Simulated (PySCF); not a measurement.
**GeH₄: a look at the electrons**

Aim: take GeH₄ and analyse its density (charges, bond critical points, surface potential) and localise its valence orbitals.

The runs use PySCF 2.14.0; levels as typed in each script, gas phase, geometry from GFN2-xTB.

**What is known from experiment.**

All the values below are taken from reference works and serve as general checks on a calculation rather than fine tests.

The Ge-H bond length of the tetrahedral molecule is given as 1.5251 Å, from infrared and Raman spectroscopy [2], and as 1.527 Å [1]. The two differ by about 0.002 Å, so either can serve as the reference for a computed geometry.

The fundamentals from vibrational spectroscopy are ν1 (a1) at 2106 cm⁻¹, ν2 (e) at 930.9 cm⁻¹, ν3 (t2) at 2113.6 cm⁻¹ and ν4 (t2) at 819.3 cm⁻¹ [3]. The antisymmetric stretch is also listed at 2114 cm⁻¹ [1]. In these older values the two stretches lie about 8 cm⁻¹ apart; later high-resolution work puts them closer still, within roughly 1 cm⁻¹, so their order is a poor test of a harmonic calculation. Against a static calculation, zero-point motion lengthens the bond by roughly 0.01 Å, and anharmonicity lowers the stretching fundamentals by roughly 80 cm⁻¹ from their harmonic values.

Soft X-ray absorption shows Ge 3p excitation lines at 124.7 and 129.7 eV [4]. These compare with energies of core-excited states, not with ground-state orbital energies.

The ⁷³Ge NMR shift is −283.7 ppm relative to Me4Ge [5], probably measured in the liquid or in solution rather than in the gas, so it is only a rough guide for the free molecule; a computed counterpart needs the shielding of both molecules at the same level of theory.

Two energies call for caution. The proton affinity, for formation of GeH5⁺, is 166.2 kcal/mol from work of 1980 [6]; it is tied to the scale of its time, and the later scale is higher. The first ionisation potential is listed as 11.33 eV [6], an old onset value well above the adiabatic threshold of about 10.5 eV from later photoionisation work, and it is not a sound reference for an adiabatic calculation.

Sources

[1] a printed reference work, on XH stretching frequencies of simple hydrides
[2] a printed reference work, on gas-phase molecular structures, bond lengths and angles
[3] a printed reference work, on vibrational frequencies of small polyatomic molecules
[4] a printed reference work, on synchrotron absorption and photoionization spectroscopy of molecules
[5] a printed reference work, on NMR chemical shifts of germanium, tin and lead
[6] a printed reference work, on gas-phase ion energetics and ionization potentials

The runs below aren't set against these values.

**1. The starting structure**

SMILES `[GeH4]`, 5 atoms, charge 0, spin multiplicity 1.

Bond lengths: Ge1–H2 1.483 Å, Ge1–H3 1.483 Å, Ge1–H4 1.483 Å, Ge1–H5 1.483 Å. Angles: H2–Ge1–H3 109.5°, H2–Ge1–H4 109.5°, H2–Ge1–H5 109.5°, H3–Ge1–H4 109.5°, H3–Ge1–H5 109.5°, H4–Ge1–H5 109.5°.

Coordinates:

```xyz
5
GeH4
Ge    0.0000    0.0000    0.0000
H     1.1979   -0.1755    0.8557
H    -1.1979    0.1755    0.8557
H    -0.1756   -1.1976   -0.8560
H     0.1756    1.1977   -0.8560
```

**2. Density, bond paths and surface potential (M06-2X/def2-svpd)**

The input, input.py:

```python
import numpy as np
from pyscf import gto, scf, dft
from pyscf.scf import atom_ks, atom_hf
from scipy.linalg import block_diag

def solve(mol, dm0=None, hcore=None):
    mf = (dft.UKS if mol.spin else dft.RKS)(mol, xc='m062x')
    mf.grids.level = 3
    mf = mf.density_fit(auxbasis='def2-universal-jkfit')
    mf.conv_tol, mf.max_cycle = 1e-8, 80
    if hcore is not None:
        mf.get_hcore = lambda *args: hcore
    mf.kernel(dm0)
    if not mf.converged:
        mf = mf.newton().run(mf.mo_coeff, mf.mo_occ, max_cycle=30)
    assert mf.converged, 'SCF not converged'
    return mf

mol = gto.M(atom='''
Ge     0.00000     0.00000     0.00002
H      1.19789    -0.17552     0.85570
H     -1.19788     0.17552     0.85570
H     -0.17555    -1.19764    -0.85600
H      0.17557     1.19766    -0.85598
''', basis='def2-svpd', charge=0, spin=0, verbose=4)
mf = solve(mol)
mf.analyze()
# spherically averaged free atoms, for the promolecule
atm = atom_ks.get_atm_nrks(mol, xc='m062x')
pro = block_diag(*[(atm[a[0]][2] * atm[a[0]][3]) @ atm[a[0]][2].T for a in mol._atom])
np.savez('result.npz', e=mf.e_tot, c=mf.mo_coeff, occ=mf.mo_occ, eps=mf.mo_energy, pro=pro, dip=mf.dip_moment(verbose=0), s2=mf.spin_square()[0])
```

Launch:

```sh
$ OMP_NUM_THREADS=1 python input.py
```

The log of the run:

```text
[ENV] PYSCF_TMPDIR <dir>
[ENV] PYSCF_MAX_MEMORY 1375
[INPUT] verbose = 4
[INPUT] num. atoms = 5
[INPUT] num. electrons = 36
[INPUT] charge = 0
[INPUT] spin (= nelec alpha-beta = 2S) = 0
[INPUT] symmetry False subgroup None
[INPUT] Mole.unit = angstrom
[INPUT] Symbol           X                Y                Z      unit          X                Y                Z       unit  Magmom
[INPUT]  1 Ge     0.000000000000   0.000000000000   0.000020000000 AA    0.000000000000   0.000000000000   0.000037794522 Bohr   0.0
[INPUT]  2 H      1.197890000000  -0.175520000000   0.855700000000 AA    2.263684027355  -0.331684729384   1.617038644790 Bohr   0.0
[INPUT]  3 H     -1.197880000000   0.175520000000   0.855700000000 AA   -2.263665130094   0.331684729384   1.617038644790 Bohr   0.0
[INPUT]  4 H     -0.175550000000  -1.197640000000  -0.856000000000 AA   -0.331741421167  -2.263211595824  -1.617605562628 Bohr   0.0
[INPUT]  5 H      0.175570000000   1.197660000000  -0.855980000000 AA    0.331779215690   2.263249390347  -1.617567768105 Bohr   0.0

nuclear repulsion = 46.9996703208445
number of shells = 30
number of NR pGTOs = 120
number of NR cGTOs = 70
basis = def2-svpd
ecp = {}

******** <class 'pyscf.df.df_jk.DFRKS'> ********
method = DFRKS
initial guess = minao
damping factor = 0
level_shift factor = 0
DIIS = <class 'pyscf.scf.diis.CDIIS'>
diis_start_cycle = 1
diis_space = 8
diis_damp = 0
SCF conv_tol = 1e-08
SCF conv_tol_grad = None
SCF max_cycles = 80
direct_scf = False
XC library pyscf.dft.libxc version 7.0.0
    S. Lehtola, C. Steigemann, M. J.T. Oliveira, and M. A.L. Marques.,  SoftwareX 7, 1–5 (2018)
XC functionals = m062x
    Y. Zhao and D. G. Truhlar.,  Theor. Chem. Acc. 120, 215 (2008)
    Y. Zhao and D. G. Truhlar.,  Theor. Chem. Acc. 120, 215 (2008)
radial grids:
    Treutler-Ahlrichs [JCP 102, 346 (1995); DOI:10.1063/1.469408] (M4) radial grids

becke partition: Becke, JCP 88, 2547 (1988); DOI:10.1063/1.454033
pruning grids: <function nwchem_prune at 0x7fe21077b600>
grids dens level: 3
symmetrized grids: False
atomic radii adjust function: <function treutler_atomic_radii_adjust at 0x7fe21077bba0>
small_rho_cutoff = 0
Set gradient conv threshold to 0.0001
Initial guess from minao.
tot grids = 59872
******** <class 'pyscf.df.df.DF'> ********
auxbasis = def2-universal-jkfit
init E= -2078.35487128378
  HOMO = -0.38434226158115  LUMO = 0.0101335176024229  gap/eV = 10.73423
cycle= 1 E= -2079.10416793091  delta_E= -0.749  |g|= 0.167  |ddm|= 2.09
  HOMO = -0.410817517200137  LUMO = 0.0209437796570264  gap/eV = 11.74882
cycle= 2 E= -2079.10805156755  delta_E= -0.00388  |g|= 0.14  |ddm|=  0.2
  HOMO = -0.404174996509611  LUMO = 0.0227101566610632  gap/eV = 11.61614
cycle= 3 E= -2079.10984822788  delta_E= -0.0018  |g|= 0.0105  |ddm|= 0.137
  HOMO = -0.402304053715018  LUMO = 0.0232369751349282  gap/eV = 11.57956
cycle= 4 E= -2079.10990331268  delta_E= -5.51e-05  |g|= 0.00163  |ddm|= 0.0437
  HOMO = -0.402983561763843  LUMO = 0.0230729774985385  gap/eV = 11.59359
cycle= 5 E= -2079.10990419416  delta_E= -8.81e-07  |g|= 0.000258  |ddm|= 0.00302
  HOMO = -0.402945210895198  LUMO = 0.0230753516270958  gap/eV = 11.59261
cycle= 6 E= -2079.10990422258  delta_E= -2.84e-08  |g|= 2.74e-05  |ddm|= 0.000708
  HOMO = -0.402943436268381  LUMO = 0.0230745469115909  gap/eV = 11.59254
cycle= 7 E= -2079.10990422318  delta_E= -5.93e-10  |g|= 1.79e-06  |ddm|= 0.000109
  HOMO = -0.402943949918117  LUMO = 0.0230743473134094  gap/eV = 11.59255
Extra cycle  E= -2079.10990422319  delta_E= -1.05e-11  |g|= 4.55e-07  |ddm|= 6.66e-06
converged SCF energy = -2079.10990422319
**** SCF Summaries ****
Total Energy =                       -2079.109904223186277
Nuclear Repulsion Energy =              46.999670320844530
One-electron Energy =                -2990.774165777042981
Two-electron Energy =                  864.664591233012288
Two-electron Coulomb Energy =          945.267578854346084
DFT Exchange-Correlation Energy =      -80.602987621333753
HOMO-LUMO gap [eV] =                    11.592548337550161
**** MO energy ****
MO #1   energy= -400.944100979685  occ= 2
MO #2   energy= -50.4927004810989  occ= 2
MO #3   energy= -45.0322734204968  occ= 2
MO #4   energy= -45.0322730049274  occ= 2
MO #5   energy= -45.0322723902652  occ= 2
MO #6   energy= -6.48773319412022  occ= 2
MO #7   energy= -4.65244004655797  occ= 2
MO #8   energy= -4.65243872136553  occ= 2
MO #9   energy= -4.65243740593392  occ= 2
MO #10  energy= -1.38942339943618  occ= 2
MO #11  energy= -1.38942179901584  occ= 2
MO #12  energy= -1.38942117249086  occ= 2
MO #13  energy= -1.38589937381475  occ= 2
MO #14  energy= -1.38589657740944  occ= 2
MO #15  energy= -0.634113261791818 occ= 2
MO #16  energy= -0.402999062206849 occ= 2
MO #17  energy= -0.40295358288097  occ= 2
MO #18  energy= -0.402943949918117 occ= 2
MO #19  energy= 0.0230743473134094 occ= 0
MO #20  energy= 0.0739394306563808 occ= 0
MO #21  energy= 0.0739509683590685 occ= 0
MO #22  energy= 0.0739755835126814 occ= 0
MO #23  energy= 0.109543954023207  occ= 0
MO #24  energy= 0.109549650952844  occ= 0
MO #25  energy= 0.172306560980297  occ= 0
MO #26  energy= 0.172326224712766  occ= 0
MO #27  energy= 0.172327334880811  occ= 0
MO #28  energy= 0.174139676453051  occ= 0
MO #29  energy= 0.237849645668637  occ= 0
MO #30  energy= 0.237858644718389  occ= 0
MO #31  energy= 0.237871645897351  occ= 0
MO #32  energy= 0.303622385898843  occ= 0
MO #33  energy= 0.313542133272837  occ= 0
MO #34  energy= 0.313562325337039  occ= 0
MO #35  energy= 0.313564147731012  occ= 0
MO #36  energy= 0.320363163820599  occ= 0
MO #37  energy= 0.320388094362942  occ= 0
MO #38  energy= 0.417087502794422  occ= 0
MO #39  energy= 0.417163882330446  occ= 0
MO #40  energy= 0.417178136076725  occ= 0
MO #41  energy= 0.498512271172372  occ= 0
MO #42  energy= 0.584890261433769  occ= 0
MO #43  energy= 0.584933826346316  occ= 0
MO #44  energy= 0.584965613913065  occ= 0
MO #45  energy= 0.713070250152505  occ= 0
MO #46  energy= 0.713090758501847  occ= 0
MO #47  energy= 0.713102155992075  occ= 0
MO #48  energy= 0.729239358056266  occ= 0
MO #49  energy= 0.729278750423131  occ= 0
MO #50  energy= 0.98557880003407   occ= 0
MO #51  energy= 1.07511505926778   occ= 0
MO #52  energy= 1.07514504113843   occ= 0
MO #53  energy= 1.07518957890415   occ= 0
MO #54  energy= 1.62008412306956   occ= 0
MO #55  energy= 1.62015731104845   occ= 0
MO #56  energy= 1.62015903570327   occ= 0
MO #57  energy= 1.81233136857028   occ= 0
MO #58  energy= 1.812506856506     occ= 0
MO #59  energy= 1.81252678996436   occ= 0
MO #60  energy= 1.940135698802     occ= 0
MO #61  energy= 1.94019048383393   occ= 0
MO #62  energy= 2.00129884243207   occ= 0
MO #63  energy= 2.01963123230357   occ= 0
MO #64  energy= 2.01972866583804   occ= 0
MO #65  energy= 2.01984208785306   occ= 0
MO #66  energy= 2.66034725539565   occ= 0
MO #67  energy= 2.66041614767215   occ= 0
MO #68  energy= 2.84543379760133   occ= 0
MO #69  energy= 2.8454857089654    occ= 0
MO #70  energy= 2.84552096597859   occ= 0
 ** Mulliken pop on meta-lowdin orthogonal AOs  **
 ** Mulliken pop  **
pop of  0 Ge 1s           2.00000
pop of  0 Ge 2s           1.99996
pop of  0 Ge 3s           1.99963
pop of  0 Ge 4s           1.07520
pop of  0 Ge 5s           0.00310
pop of  0 Ge 6s           0.00025
pop of  0 Ge 2px          1.99999
pop of  0 Ge 2py          1.99999
pop of  0 Ge 2pz          1.99999
pop of  0 Ge 3px          1.99994
pop of  0 Ge 3py          1.99994
pop of  0 Ge 3pz          1.99994
pop of  0 Ge 4px          0.84275
pop of  0 Ge 4py          0.84275
pop of  0 Ge 4pz          0.84271
pop of  0 Ge 5px          0.00693
pop of  0 Ge 5py          0.00693
pop of  0 Ge 5pz          0.00692
pop of  0 Ge 3dxy         1.99987
pop of  0 Ge 3dyz         1.99951
pop of  0 Ge 3dz^2        1.99990
pop of  0 Ge 3dxz         1.99951
pop of  0 Ge 3dx2-y2      1.99954
pop of  0 Ge 4dxy         0.00030
pop of  0 Ge 4dyz         0.00346
pop of  0 Ge 4dz^2        0.00002
pop of  0 Ge 4dxz         0.00346
pop of  0 Ge 4dx2-y2      0.00317
pop of  0 Ge 5dxy         0.00009
pop of  0 Ge 5dyz         0.00065
pop of  0 Ge 5dz^2        0.00004
pop of  0 Ge 5dxz         0.00065
pop of  0 Ge 5dx2-y2      0.00060
pop of  0 Ge 6dxy         0.00001
pop of  0 Ge 6dyz         0.00006
pop of  0 Ge 6dz^2        0.00000
pop of  0 Ge 6dxz         0.00006
pop of  0 Ge 6dx2-y2      0.00006
pop of  1 H 1s            1.08235
pop of  1 H 2s            0.00324
pop of  1 H 2px           0.00212
pop of  1 H 2py           0.00022
pop of  1 H 2pz           0.00117
pop of  1 H 3px           0.00041
pop of  1 H 3py           0.00055
pop of  1 H 3pz           0.00048
pop of  2 H 1s            1.08235
pop of  2 H 2s            0.00324
pop of  2 H 2px           0.00212
pop of  2 H 2py           0.00022
pop of  2 H 2pz           0.00117
pop of  2 H 3px           0.00041
pop of  2 H 3py           0.00055
pop of  2 H 3pz           0.00048
pop of  3 H 1s            1.08237
pop of  3 H 2s            0.00324
pop of  3 H 2px           0.00022
pop of  3 H 2py           0.00212
pop of  3 H 2pz           0.00117
pop of  3 H 3px           0.00055
pop of  3 H 3py           0.00041
pop of  3 H 3pz           0.00048
pop of  4 H 1s            1.08237
pop of  4 H 2s            0.00324
pop of  4 H 2px           0.00022
pop of  4 H 2py           0.00212
pop of  4 H 2pz           0.00117
pop of  4 H 3px           0.00055
pop of  4 H 3py           0.00041
pop of  4 H 3pz           0.00048
 ** Mulliken atomic charges  **
charge of    0Ge =      0.36213
charge of    1H =     -0.09052
charge of    2H =     -0.09052
charge of    3H =     -0.09054
charge of    4H =     -0.09054
Dipole moment(X, Y, Z, Debye): -0.00003, -0.00002,  0.00066
Spherically averaged atomic KS for {'H', 'Ge'}

******** <class 'pyscf.scf.atom_ks.AtomSphAverageRKS'> ********
method = AtomSphAverageRKS
initial guess = vsap
damping factor = 0
level_shift factor = 0
diis_start_cycle = 1
diis_space = 12
SCF conv_tol = 1e-09
SCF conv_tol_grad = None
SCF max_cycles = 50
direct_scf = True
direct_scf_tol = 1e-13
XC library pyscf.dft.libxc version 7.0.0
    S. Lehtola, C. Steigemann, M. J.T. Oliveira, and M. A.L. Marques.,  SoftwareX 7, 1–5 (2018)
XC functionals = m062x
    Y. Zhao and D. G. Truhlar.,  Theor. Chem. Acc. 120, 215 (2008)
    Y. Zhao and D. G. Truhlar.,  Theor. Chem. Acc. 120, 215 (2008)
radial grids:
    Treutler-Ahlrichs [JCP 102, 346 (1995); DOI:10.1063/1.469408] (M4) radial grids

becke partition: Becke, JCP 88, 2547 (1988); DOI:10.1063/1.454033
pruning grids: <function nwchem_prune at 0x7fe21077b600>
grids dens level: 3
symmetrized grids: False
atomic radii adjust function: <function treutler_atomic_radii_adjust at 0x7fe21077bba0>
User specified grid scheme (100, 434)
small_rho_cutoff = 0
Set gradient conv threshold to 3.16228e-05
tot grids = 22928
init E= -2029.49191313319
cycle= 1 E= -2029.51746969715  delta_E= -0.0256  |g|=    0  |ddm|= 0.422
cycle= 2 E= -2029.5244677365  delta_E= -0.007  |g|=    0  |ddm|= 0.628
cycle= 3 E= -2029.54191309175  delta_E= -0.0174  |g|=    0  |ddm|= 0.27
cycle= 4 E= -2029.54197156651  delta_E= -5.85e-05  |g|=    0  |ddm|= 0.0631
cycle= 5 E= -2029.54209366089  delta_E= -0.000122  |g|=    0  |ddm|= 0.0237
cycle= 6 E= -2029.5420941596  delta_E= -4.99e-07  |g|=    0  |ddm|= 0.00537
cycle= 7 E= -2029.54209519647  delta_E= -1.04e-06  |g|=    0  |ddm|= 0.00214
cycle= 8 E= -2029.54209520063  delta_E= -4.16e-09  |g|=    0  |ddm|= 0.000509
cycle= 9 E= -2029.54209520928  delta_E= -8.65e-09  |g|=    0  |ddm|= 0.000198
cycle= 10 E= -2029.54209520932  delta_E= -3.73e-11  |g|=    0  |ddm|= 4.52e-05
Extra cycle  E= -2029.54209520934  delta_E= -2.23e-11  |g|=    0  |ddm|= 2.95e-05
Atomic HF for atom  Ge  converged. SCF energy = -2029.54209520934

******** <class 'pyscf.scf.atom_ks.AtomSphAverageRKS'> ********
method = AtomSphAverageRKS
initial guess = vsap
damping factor = 0
level_shift factor = 0
diis_start_cycle = 1
diis_space = 12
SCF conv_tol = 1e-09
SCF conv_tol_grad = None
SCF max_cycles = 50
direct_scf = True
direct_scf_tol = 1e-13
XC library pyscf.dft.libxc version 7.0.0
    S. Lehtola, C. Steigemann, M. J.T. Oliveira, and M. A.L. Marques.,  SoftwareX 7, 1–5 (2018)
XC functionals = m062x
    Y. Zhao and D. G. Truhlar.,  Theor. Chem. Acc. 120, 215 (2008)
    Y. Zhao and D. G. Truhlar.,  Theor. Chem. Acc. 120, 215 (2008)
radial grids:
    Treutler-Ahlrichs [JCP 102, 346 (1995); DOI:10.1063/1.469408] (M4) radial grids

becke partition: Becke, JCP 88, 2547 (1988); DOI:10.1063/1.454033
pruning grids: <function nwchem_prune at 0x7fe21077b600>
grids dens level: 3
symmetrized grids: False
atomic radii adjust function: <function treutler_atomic_radii_adjust at 0x7fe21077bba0>
User specified grid scheme (100, 434)
small_rho_cutoff = 0
Set gradient conv threshold to 3.16228e-05
tot grids = 26240
init E= 46.5918945413943
cycle= 1 E= 46.5861581760681  delta_E= -0.00574  |g|=    0  |ddm|= 0.192
cycle= 2 E= 46.5860691604862  delta_E= -8.9e-05  |g|=    0  |ddm|= 0.0225
cycle= 3 E= 46.5860686511229  delta_E= -5.09e-07  |g|=    0  |ddm|= 0.00171
cycle= 4 E= 46.5860686478188  delta_E= -3.3e-09  |g|=    0  |ddm|= 0.000138
cycle= 5 E= 46.5860686478019  delta_E= -1.69e-11  |g|=    0  |ddm|= 5.53e-06
Extra cycle  E= 46.5860686477974  delta_E= -4.47e-12  |g|=    0  |ddm|= 5.07e-06
Atomic HF for atom  H  converged. SCF energy = 46.5860686477974
```

It took 4.2 s on 1 thread of Intel Xeon 6975P-C (Granite Rapids), shared host; peak memory 0.31 GiB.

The free atoms at the end serve only for the promolecule density; their printed energies are not used.

**3. Analysis of result.npz**

Deformation density: the molecule less spherical free atoms.

Ge1–H3, Ge1–H2, Ge1–H4 and Ge1–H5: +0.26 e/Å³ at the bond critical point (bond length 1.48 Å). In all, 1.1 electrons are displaced relative to the promolecule.

The highest Hirshfeld charge is on Ge1 (+0.32 e), the lowest on H2, H3, H4 and H5 (−0.08 e).

```tsv
atom	charge (e)
Ge1	+0.32
H2	−0.08
H3	−0.08
H4	−0.08
H5	−0.08
```

Topology of the density (QTAIM).

5 nuclei, 4 bond, 0 ring and 0 cage critical points: 5 − 4 + 0 − 0 = 1, as the Poincaré–Hopf relation requires.

```tsv
bond	length (Å)	ρ (a.u.)	∇²ρ (a.u.)	ε	H (a.u.)
Ge1–H3 (×4)	1.483	0.143	+0.14	0.00	−0.087
```

Polar or intermediate (positive Laplacian, negative energy density H): ρ = 0.143, ∇²ρ = +0.14, H = −0.087 a.u.

On the 0.001 a.u. surface of the density.

Highest: 0.70 V, about equally far (2.0 Å) from Ge1, H2, H4 and H5, and at symmetry-equivalent points. Further maxima include 0.03 V, 1.4 Å from H4. Lowest: −0.01 V, 1.5 Å from H4, and at symmetry-equivalent points.

About 64 Å³; the dipole moment is 0.0 D.

(Part 1 of 2 ends here.)
